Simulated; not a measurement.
**Thiophene (C₄H₄S): a spread of methods and bases**

Aim: run thiophene (C₄H₄S) under a spread of inputs, and see what each costs and gives.

Computed with an electronic-structure code, Gaussian basis. Level: the settings change from run to run.

**What is known from experiment.**

The geometry comes from microwave spectroscopy as a substitution structure, compiled in a reference work: C–S $1.714$ Å, C2–C3 $1.370$ Å, C3–C4 $1.423$ Å and a C–S–C angle of $92.2^\circ$ [6]. Here sulfur is atom 1, so C2 is bonded to it. A substitution structure is not an equilibrium geometry, and differences of a few thousandths of an ångström are not significant.

The core-level work instead labels the carbon next to sulfur C1 and the outer one C2. Gas-phase photoemission at room temperature, calibrated to $\mathrm{CO_2}$, gives fitted adiabatic C 1s ionisation energies of $290.60$ eV for C1 and $290.35$ eV for C2 [1]. The source finds the higher C1 value consistent with the electronegativity of sulfur [1]. The $0.25$ eV splitting exceeds the resolution of about $0.1$ eV and is a good test of a core-hole calculation.

In C K-edge absorption of the vapour, measured by total ion yield, features at $285.15$ and $285.30$ eV are attributed to transitions from C1 and C2 1s to the lowest $\pi^*$ orbital [1]. This rests on the hypothesis that vibrations, neglected in the accompanying simulation, shape the band [1]. The C1 transition thus lies lower, although its ionisation energy is higher. Two further adiabatic peaks, at $286.68$ and $286.79$ eV, are assigned to C1 1s $\to\sigma^*$(S–C) and C2 1s $\to 2\pi^*$ [1]. The band positions are firmer ground for comparison than the site assignments.

For the first ionisation energy, reference works give $8.860 \pm 0.005$ eV [2] and $8.87$ eV [3], adequate for a check to a few hundredths of an electronvolt.

The compiled gas-phase enthalpy of formation is $115.73$ kJ/mol [4]. If it is converted to an atomisation energy, zero-point motion is decisive: a static calculation overestimates the binding by roughly $1.8$ eV.

The compiled dipole moment, $0.52$ D [7], is close to the usual value of roughly $0.55$ D. The mean polarisability of $9.00 \times 10^{-24}$ cm³ [7] is low against the usual value of roughly $9.7 \times 10^{-24}$ cm³ and is a doubtful benchmark.

Compiled proton couplings, probably measured in solution rather than in the gas, are $J_{23} = 5.2$, $J_{34} = 3.6$, $J_{25} = 2.7$ and $J_{24} = 1.3$ Hz [5]; they test the ordering better than the exact magnitudes.

Sources

[1] "Study of the electronic structure of short chain oligothiophenes" (2023, arXiv:2307.11715)
[2] a printed reference work, on ionization potentials of molecular species
[3] a printed reference work, on ionisation energies and formation enthalpies of molecules
[4] a printed reference work, on thermodynamic data of sulfur compounds
[5] a printed reference work, on proton NMR spin systems and coupling constants
[6] a printed reference work, on microwave structures of aromatic five-membered ring molecules
[7] a printed reference work, on dielectric and polar properties of organic molecules

The runs below aren't set against these values.

**1. The relaxed structure**

The structure was relaxed beforehand with PBE0-D4 in a triple-zeta def2 set.

SMILES `c1ccsc1`, 9 atoms, charge 0, spin multiplicity 1.

Atoms are counted from 1 here; the program's logs count them from 0.

Bond lengths: C1–C2 1.417 Å, C1–C5 1.364 Å, C1–H6 1.082 Å, C2–C3 1.364 Å, C2–H7 1.082 Å, C3–S4 1.705 Å, C3–H8 1.079 Å, S4–C5 1.705 Å, C5–H9 1.079 Å. Angles: C2–C1–C5 112.4°, C2–C1–H6 124.1°, C5–C1–H6 123.4°, C1–C2–C3 112.4°, C1–C2–H7 124.1°, C3–C2–H7 123.4°, C2–C3–S4 111.4°, C2–C3–H8 128.2°, S4–C3–H8 120.4°, C3–S4–C5 92.3°, C1–C5–S4 111.4°, C1–C5–H9 128.2°, S4–C5–H9 120.4°.

**2. PBE-QIDH/STO-3G**

Options: the search for lower states set to light.

in.yaml reads:

```yaml
crystal:
  periodic: [false, false, false]
  atoms:
    - {symbol: C, position_ang: [0.196375, 0.971471, 0.010174]}
    - {symbol: C, position_ang: [0.977740, -0.206776, 0.103982]}
    - {symbol: C, position_ang: [0.222196, -1.339676, 0.031905]}
    - {symbol: S, position_ang: [-1.432840, -0.973603, -0.149357]}
    - {symbol: C, position_ang: [-1.133415, 0.704495, -0.130860]}
    - {symbol: H, position_ang: [0.602187, 1.973736, 0.045667]}
    - {symbol: H, position_ang: [2.053371, -0.214553, 0.219893]}
    - {symbol: H, position_ang: [0.551971, -2.366284, 0.075841]}
    - {symbol: H, position_ang: [-1.948984, 1.404990, -0.224445]}
basis:
  gaussian: {orbitals: STO-3G}
hamiltonian: {xc: {name: PBE-QIDH}}
scf: {lower_state_search: light}
```

Started as:

```bash
dft run in.yaml --threads 4 --pin off --events-out ev --progress --plain --max-ram 10444MiB
```

Standard output:

```text
Functional definition: PBE-QIDH
  name "PBE-QIDH"
  cite "Brémond, Sancho-García, Pérez-Jiménez & Adamo, J. Chem. Phys. 141, 031101 (2014) doi:10.1063/1.4890314"
  cite "Perdew, Burke & Ernzerhof, Phys. Rev. Lett. 77, 3865 (1996) doi:10.1103/PhysRevLett.77.3865"
  parameter a = 3^(-1/3)
  parameter c = 1/3
  exchange = (1 - a)*pbe_x + a*exact_x
  correlation = (1 - c)*pbe_c + c*(mp2_os + mp2_ss)
439 factors; integrals over basis functions are off by at most 5.1e-5 eV
mean field evaluation 1: about -14858.0685 eV, gradient 1.1e1 eV
mean field evaluation 2: about -14858.1539 eV, gradient 1.1e1 eV
mean field evaluation 4: about -14858.6546 eV, gradient 2.1e0 eV
mean field evaluation 8: about -14858.6697 eV, gradient 2.5e-2 eV
mean field -14858.66972923 eV, -546.0460409810 hartree, gradient 4.2e-6 eV, S^2 0.000000; 0 other end points of the search recorded, 0 dependent functions left out
9 core orbitals not correlated: weight in the atoms' cores, before any rotation towards them, 1.000 or more for the frozen orbitals, at most 0.000 for the correlated occupied ones
reference -14858.66973565 eV, -546.0460412169 hartree; 13, 13 occupied and 11, 11 virtual orbitals, 439 factors
second order -8.52629158 eV of doubles, -0.00000000 eV of singles
Total energy: -14861.51183284 eV, -546.1504863623 hartree
```

Wall time 0.45 s (4 threads of AMD EPYC 7R43, shared host).

**3. B2GP-PLYP/def2-TZVPD**

Set apart from the defaults: multiplicity 3, atoms shaken by 0.15 Å, the search for lower states set to off.

in.yaml reads:

```yaml
crystal:
  periodic: [false, false, false]
  atoms:
    - {symbol: C, position_ang: [0.040490, 0.958341, -0.146037]}
    - {symbol: C, position_ang: [0.954653, 0.078294, -0.053855]}
    - {symbol: C, position_ang: [0.145988, -1.000019, -0.133175]}
    - {symbol: S, position_ang: [-1.386096, -0.912644, -0.296794]}
    - {symbol: C, position_ang: [-1.308013, 0.408511, -0.135008]}
    - {symbol: H, position_ang: [0.586429, 1.894141, 0.112713]}
    - {symbol: H, position_ang: [1.904369, -0.194712, 0.260615]}
    - {symbol: H, position_ang: [0.532184, -2.654432, 0.224905]}
    - {symbol: H, position_ang: [-1.786941, 1.321887, -0.605727]}
basis:
  gaussian: {orbitals: def2-TZVPD}
magnetization: {spin_polarized: true, initial_magnetization: 2}
hamiltonian: {xc: {name: B2GP-PLYP}}
scf: {lower_state_search: off}
```

Same command.

Standard output:

```text
Functional definition: B2GP-PLYP
  name "B2GP-PLYP"
  cite "Karton, Tarnopolsky, Lamère, Schatz & Martin, J. Phys. Chem. A 112, 12868 (2008) doi:10.1021/jp801805p"
  cite "Becke, Phys. Rev. A 38, 3098 (1988) doi:10.1103/PhysRevA.38.3098"
  cite "Lee, Yang & Parr, Phys. Rev. B 37, 785 (1988) doi:10.1103/PhysRevB.37.785"
  parameter a = 0.65
  parameter c = 0.36
  exchange = (1 - a)*b88_x + a*exact_x
  correlation = (1 - c)*lyp_c + c*(mp2_os + mp2_ss)
these checks for a lower state are left out or cut short: stability, starts, cluster_reference, orbital_swaps, neighbouring_geometries, increment
1505 factors; integrals over basis functions are off by at most 9.4e-4 eV
mean field evaluation 1: about -15009.8552 eV, gradient 3.9e1 eV
mean field evaluation 2: about -15010.0263 eV, gradient 3.9e1 eV
mean field evaluation 4: about -15017.3070 eV, gradient 4.2e0 eV
mean field evaluation 8: about -15017.6108 eV, gradient 9.1e-1 eV
mean field evaluation 16: about -15017.7181 eV, gradient 4.4e-1 eV
mean field -15017.97852391 eV, -551.9005312022 hartree, gradient 2.4e-6 eV, S^2 2.174188; 0 other end points of the search recorded, 0 dependent functions left out
9 core orbitals not correlated: weight in the atoms' cores, before any rotation towards them, 1.000 or more for the frozen orbitals, at most 0.000 for the correlated occupied ones
reference -15017.97866056 eV, -551.9005362242 hartree; 14, 12 occupied and 207, 209 virtual orbitals, 1505 factors
second order -24.28293785 eV of doubles, -0.00000000 eV of singles
Total energy: -15026.72051819 eV, -552.2217935665 hartree
Checks for a lower state left out: stability, starts, cluster_reference, orbital_swaps, neighbouring_geometries, increment
```

Wall time 7.5 s (4 threads of AMD EPYC 7R43, shared host); peak memory 0.8 GiB.

⟨S²⟩ 2.174. The spin excess of 0.17 shows a contaminated determinant.

**4. wPBEh/aug-cc-pVDZ**

This run has a grid of angular degree 47, a point charge of -1.00 e beside it, relativity set to none.

in.yaml reads:

```yaml
crystal:
  periodic: [false, false, false]
  atoms:
    - {symbol: C, position_ang: [0.196375, 0.971471, 0.010174]}
    - {symbol: C, position_ang: [0.977740, -0.206776, 0.103982]}
    - {symbol: C, position_ang: [0.222196, -1.339676, 0.031905]}
    - {symbol: S, position_ang: [-1.432840, -0.973603, -0.149357]}
    - {symbol: C, position_ang: [-1.133415, 0.704495, -0.130860]}
    - {symbol: H, position_ang: [0.602187, 1.973736, 0.045667]}
    - {symbol: H, position_ang: [2.053371, -0.214553, 0.219893]}
    - {symbol: H, position_ang: [0.551971, -2.366284, 0.075841]}
    - {symbol: H, position_ang: [-1.948984, 1.404990, -0.224445]}
basis:
  gaussian: {orbitals: aug-cc-pVDZ, final_grid: {core_spheres: 20, valence_spheres: 16, degree: 47}, point_charges: [{charge: -1.00, position_ang: [6.703, 0.029, -0.234]}]}
hamiltonian: {xc: {name: wPBEh}, pseudopotentials: {relativity: none}}
```

Launched as before.

Standard output:

```text
Functional definition: wPBEh
  name "wPBEh"
  cite "Heyd, Scuseria & Ernzerhof, J. Chem. Phys. 118, 8207 (2003) doi:10.1063/1.1564060"
  cite "Krukau, Vydrov, Izmaylov & Scuseria, J. Chem. Phys. 125, 224106 (2006) doi:10.1063/1.2404663"
  cite "Heyd & Scuseria, J. Chem. Phys. 120, 7274 (2004) doi:10.1063/1.1668634"
  cite "Ernzerhof & Perdew, J. Chem. Phys. 109, 3313 (1998) doi:10.1063/1.476928"
  cite "Perdew, Burke & Ernzerhof, Phys. Rev. Lett. 77, 3865 (1996) doi:10.1103/PhysRevLett.77.3865"
  parent pbe
  parameter a = 0.25
  parameter omega = 0.11/bohr
  exchange = wpbe_x - a*pbe_x_sr(omega) + a*exact_x_sr(omega)
  correlation = pbe_c
1531 factors; their error is unknown
237 factors; integrals over basis functions are off by at most 5.8e-7 eV
mean field evaluation 1: about -15025.6050 eV, gradient 7.5e1 eV
mean field evaluation 2: about -14982.8428 eV, gradient 1.4e2 eV
mean field evaluation 4: about -15039.8481 eV, gradient 1.8e1 eV
mean field evaluation 8: about -15040.6776 eV, gradient 2.5e-1 eV
mean field evaluation 16: about -15040.7693 eV, gradient 5.1e-4 eV
mean field -15040.76930226 eV, -552.7380768583 hartree, gradient 4.3e-5 eV, S^2 0.000000; 0 other end points of the search recorded, 0 dependent functions left out
reference -15040.76938581 eV, -552.7380799289 hartree; 22, 22 occupied and 133, 133 virtual orbitals, 1531 factors
Total energy: -15040.76938581 eV, -552.7380799289 hartree
```

It took 3.3 s on 4 threads of AMD EPYC 7R43, shared host.

**5. wPBEh/cc-pVDZ**

Options: charge -1, multiplicity 2, restricted open-shell orbitals.

Edit in.yaml of step 4 so:

```diff
@@ -13,3 +13,6 @@
 basis:
-  gaussian: {orbitals: aug-cc-pVDZ, final_grid: {core_spheres: 20, valence_spheres: 16, degree: 47}, point_charges: [{charge: -1.00, position_ang: [6.703, 0.029, -0.234]}]}
-hamiltonian: {xc: {name: wPBEh}, pseudopotentials: {relativity: none}}
+  gaussian: {orbitals: cc-pVDZ}
+total_charge: -1
+magnetization: {spin_polarized: false, initial_magnetization: 1}
+hamiltonian: {xc: {name: wPBEh}}
+output: {forces: true}
```

Launched as before.

Standard output:

```text
Functional definition: wPBEh
  name "wPBEh"
  cite "Heyd, Scuseria & Ernzerhof, J. Chem. Phys. 118, 8207 (2003) doi:10.1063/1.1564060"
  cite "Krukau, Vydrov, Izmaylov & Scuseria, J. Chem. Phys. 125, 224106 (2006) doi:10.1063/1.2404663"
  cite "Heyd & Scuseria, J. Chem. Phys. 120, 7274 (2004) doi:10.1063/1.1668634"
  cite "Ernzerhof & Perdew, J. Chem. Phys. 109, 3313 (1998) doi:10.1063/1.476928"
  cite "Perdew, Burke & Ernzerhof, Phys. Rev. Lett. 77, 3865 (1996) doi:10.1103/PhysRevLett.77.3865"
  parent pbe
  parameter a = 0.25
  parameter omega = 0.11/bohr
  exchange = wpbe_x - a*pbe_x_sr(omega) + a*exact_x_sr(omega)
  correlation = pbe_c
892 factors; integrals over basis functions are off by at most 1.1e-3 eV
83 factors; integrals over basis functions are off by at most 2.9e-7 eV
mean field evaluation 1: about -15033.9285 eV, gradient 3.9e1 eV
mean field evaluation 2: about -15034.2561 eV, gradient 3.9e1 eV
mean field evaluation 4: about -15038.0716 eV, gradient 1.1e1 eV
mean field evaluation 8: about -15038.4543 eV, gradient 1.5e0 eV
mean field evaluation 16: about -15038.4603 eV, gradient 1.2e-3 eV
mean field -15038.46030474 eV, -552.6532227648 hartree, gradient 2.2e-5 eV, S^2 0.750000; 1 other end points of the search recorded, 0 dependent functions left out
the calculation of the forces begins
reference -15038.46033213 eV, -552.6532237714 hartree; 23, 22 occupied and 71, 72 virtual orbitals, 892 factors
Total energy: -15038.46033213 eV, -552.6532237714 hartree
Atom 0 at     0.196375     0.971471     0.010174 Å, force     2.595157    -0.450389     0.283160 eV/Å
Atom 1 at     0.977740    -0.206776     0.103982 Å, force     0.582996     2.583905     0.041639 eV/Å
Atom 2 at     0.222196    -1.339676     0.031905 Å, force     0.704386    -2.186746     0.093792 eV/Å
Atom 3 at    -1.432840    -0.973603    -0.149357 Å, force    -2.659013    -1.784981    -0.271759 eV/Å
Atom 4 at    -1.133415     0.704495    -0.130860 Å, force    -1.736404     1.493892    -0.199240 eV/Å
Atom 5 at     0.602187     1.973736     0.045667 Å, force     0.227606     0.405146     0.021187 eV/Å
Atom 6 at     2.053371    -0.214553     0.219893 Å, force     0.459212     0.055904     0.049004 eV/Å
Atom 7 at     0.551971    -2.366284     0.075841 Å, force     0.103423    -0.345459     0.013965 eV/Å
Atom 8 at    -1.948984     1.404990    -0.224445 Å, force    -0.277362     0.228727    -0.031748 eV/Å
Dipole moment:    -0.012602    -0.008461    -0.001290 e Å
```

Run time: 2.9 s. Hardware: 4 threads of AMD EPYC 7R43, shared host.

Largest force 3.214 eV/Å.

**6. revPBE/cc-pVTZ-DK**

Set apart from the defaults: multiplicity 3, D3(BJ) dispersion.

Edit in.yaml of step 5 so:

```diff
@@ -13,6 +13,4 @@
 basis:
-  gaussian: {orbitals: cc-pVDZ}
-total_charge: -1
-magnetization: {spin_polarized: false, initial_magnetization: 1}
-hamiltonian: {xc: {name: wPBEh}}
-output: {forces: true}
+  gaussian: {orbitals: cc-pVTZ-DK}
+magnetization: {spin_polarized: true, initial_magnetization: 2}
+hamiltonian: {xc: {name: revPBE}, dispersion: d3bj}
```

Launched as before.

Standard output:

```text
Functional definition: revPBE
  name "revPBE"
  cite "Zhang & Yang, Phys. Rev. Lett. 80, 890 (1998) doi:10.1103/PhysRevLett.80.890"
  cite "Perdew, Burke & Ernzerhof, Phys. Rev. Lett. 77, 3865 (1996) doi:10.1103/PhysRevLett.77.3865"
  parameter kappa = 1.245
  parameter beta = 0.06672455060314922
  exchange = pbe_x(kappa = kappa, mu = beta*pi^2/3)
  correlation = pbe_c(beta = beta)
1170 factors; their error is unknown
mean field evaluation 1: about -15057.1925 eV, gradient 5.8e1 eV
mean field evaluation 2: about -14994.0971 eV, gradient 1.2e2 eV
mean field evaluation 4: about -15071.3597 eV, gradient 2.2e1 eV
mean field evaluation 8: about -15074.4518 eV, gradient 9.9e-1 eV
mean field evaluation 16: about -15074.4240 eV, gradient 1.5e-2 eV
mean field evaluation 32: about -15071.8424 eV, gradient 1.0e1 eV
mean field evaluation 64: about -15073.6298 eV, gradient 4.2e0 eV
mean field -15074.42397360 eV, -553.9748632182 hartree, gradient 5.1e-6 eV, S^2 2.005944; 6 other end points of the search recorded, 0 dependent functions left out
reference -15074.42401527 eV, -553.9748647494 hartree; 23, 21 occupied and 187, 189 virtual orbitals, 1170 factors
Total energy: -15075.02224027 eV, -553.9968491129 hartree
Relativity: scalar
```

Run time: 10 s. Hardware: 4 threads of AMD EPYC 7R43, shared host; peak memory 0.64 GiB.

⟨S²⟩ 2.006.

**7. PBE-QIDH/pcseg-2**

Options: charge +1, multiplicity 2.

Edit in.yaml of step 6 so:

```diff
@@ -13,4 +13,5 @@
 basis:
-  gaussian: {orbitals: cc-pVTZ-DK}
-magnetization: {spin_polarized: true, initial_magnetization: 2}
-hamiltonian: {xc: {name: revPBE}, dispersion: d3bj}
+  gaussian: {orbitals: pcseg-2}
+total_charge: 1
+magnetization: {spin_polarized: true, initial_magnetization: 1}
+hamiltonian: {xc: {name: PBE-QIDH}}
```

Launched as before.

Standard output:

```text
Functional definition: PBE-QIDH
  name "PBE-QIDH"
  cite "Brémond, Sancho-García, Pérez-Jiménez & Adamo, J. Chem. Phys. 141, 031101 (2014) doi:10.1063/1.4890314"
  cite "Perdew, Burke & Ernzerhof, Phys. Rev. Lett. 77, 3865 (1996) doi:10.1103/PhysRevLett.77.3865"
  parameter a = 3^(-1/3)
  parameter c = 1/3
  exchange = (1 - a)*pbe_x + a*exact_x
  correlation = (1 - c)*pbe_c + c*(mp2_os + mp2_ss)
1266 factors; integrals over basis functions are off by at most 1.2e-3 eV
mean field evaluation 1: about -15010.7352 eV, gradient 4.4e1 eV
mean field evaluation 2: about -15011.0819 eV, gradient 4.4e1 eV
mean field evaluation 4: about -15020.4628 eV, gradient 4.9e0 eV
mean field evaluation 8: about -15020.7036 eV, gradient 1.1e0 eV
mean field evaluation 16: about -15020.7481 eV, gradient 3.1e-2 eV
mean field evaluation 32: about -15020.7482 eV, gradient 7.8e-5 eV
mean field evaluation 64: about -15020.9710 eV, gradient 1.2e0 eV
mean field -15021.18181074 eV, -552.0182498221 hartree, gradient 3.3e-6 eV, S^2 0.792508; 4 other end points of the search recorded, 0 dependent functions left out
9 core orbitals not correlated: weight in the atoms' cores, before any rotation towards them, 1.000 or more for the frozen orbitals, at most 0.000 for the correlated occupied ones
reference -15021.18182343 eV, -552.0182502883 hartree; 13, 12 occupied and 188, 189 virtual orbitals, 1266 factors
second order -22.92041940 eV of doubles, -0.00000000 eV of singles
Total energy: -15028.82196323 eV, -552.2990202473 hartree
```

Wall time 22 s (4 threads of AMD EPYC 7R43, shared host); peak memory 0.65 GiB.

⟨S²⟩ 0.793.

**8. B2GP-PLYP/def2-mTZVPP**

This run has density fitting with cc-pVTZ-jkfit, high accuracy, the search for lower states set to off.

Edit in.yaml of step 7 so:

```diff
@@ -13,5 +13,5 @@
 basis:
-  gaussian: {orbitals: pcseg-2}
-total_charge: 1
-magnetization: {spin_polarized: true, initial_magnetization: 1}
-hamiltonian: {xc: {name: PBE-QIDH}}
+  gaussian: {orbitals: def2-mTZVPP, fitting: {mean_field: cc-pVTZ-jkfit}}
+hamiltonian: {xc: {name: B2GP-PLYP}}
+accuracy: high
+scf: {lower_state_search: off}
```

Launched as before.

Standard output:

```text
Functional definition: B2GP-PLYP
  name "B2GP-PLYP"
  cite "Karton, Tarnopolsky, Lamère, Schatz & Martin, J. Phys. Chem. A 112, 12868 (2008) doi:10.1021/jp801805p"
  cite "Becke, Phys. Rev. A 38, 3098 (1988) doi:10.1103/PhysRevA.38.3098"
  cite "Lee, Yang & Parr, Phys. Rev. B 37, 785 (1988) doi:10.1103/PhysRevB.37.785"
  parameter a = 0.65
  parameter c = 0.36
  exchange = (1 - a)*b88_x + a*exact_x
  correlation = (1 - c)*lyp_c + c*(mp2_os + mp2_ss)
these checks for a lower state are left out or cut short: stability, starts, cluster_reference, orbital_swaps, neighbouring_geometries, increment
557 factors; integrals over basis functions are off by at most 1.5e-1 eV
mean field evaluation 1: about -15025.8382 eV, gradient 4.6e1 eV
mean field evaluation 2: about -15025.8381 eV, gradient 4.6e1 eV
mean field evaluation 4: about -15030.9548 eV, gradient 4.4e0 eV
mean field evaluation 8: about -15031.0193 eV, gradient 1.3e-1 eV
mean field evaluation 16: about -15031.0194 eV, gradient 8.9e-6 eV
mean field -15031.01942985 eV, -552.3797756561 hartree, gradient 3.9e-8 eV, S^2 0.000000; 0 other end points of the search recorded, 0 dependent functions left out
9 core orbitals not correlated: weight in the atoms' cores, before any rotation towards them, 1.000 or more for the frozen orbitals, at most 0.000 for the correlated occupied ones
reference -15031.01944782 eV, -552.3797763164 hartree; 13, 13 occupied and 101, 101 virtual orbitals, 557 factors
second order -22.20217455 eV of doubles, -0.00000000 eV of singles
Total energy: -15039.01223066 eV, -552.6735056680 hartree
Checks for a lower state left out: stability, starts, cluster_reference, orbital_swaps, neighbouring_geometries, increment
```

It took 1.5 s on 4 threads of AMD EPYC 7R43, shared host.

[end of part 1 of 2]
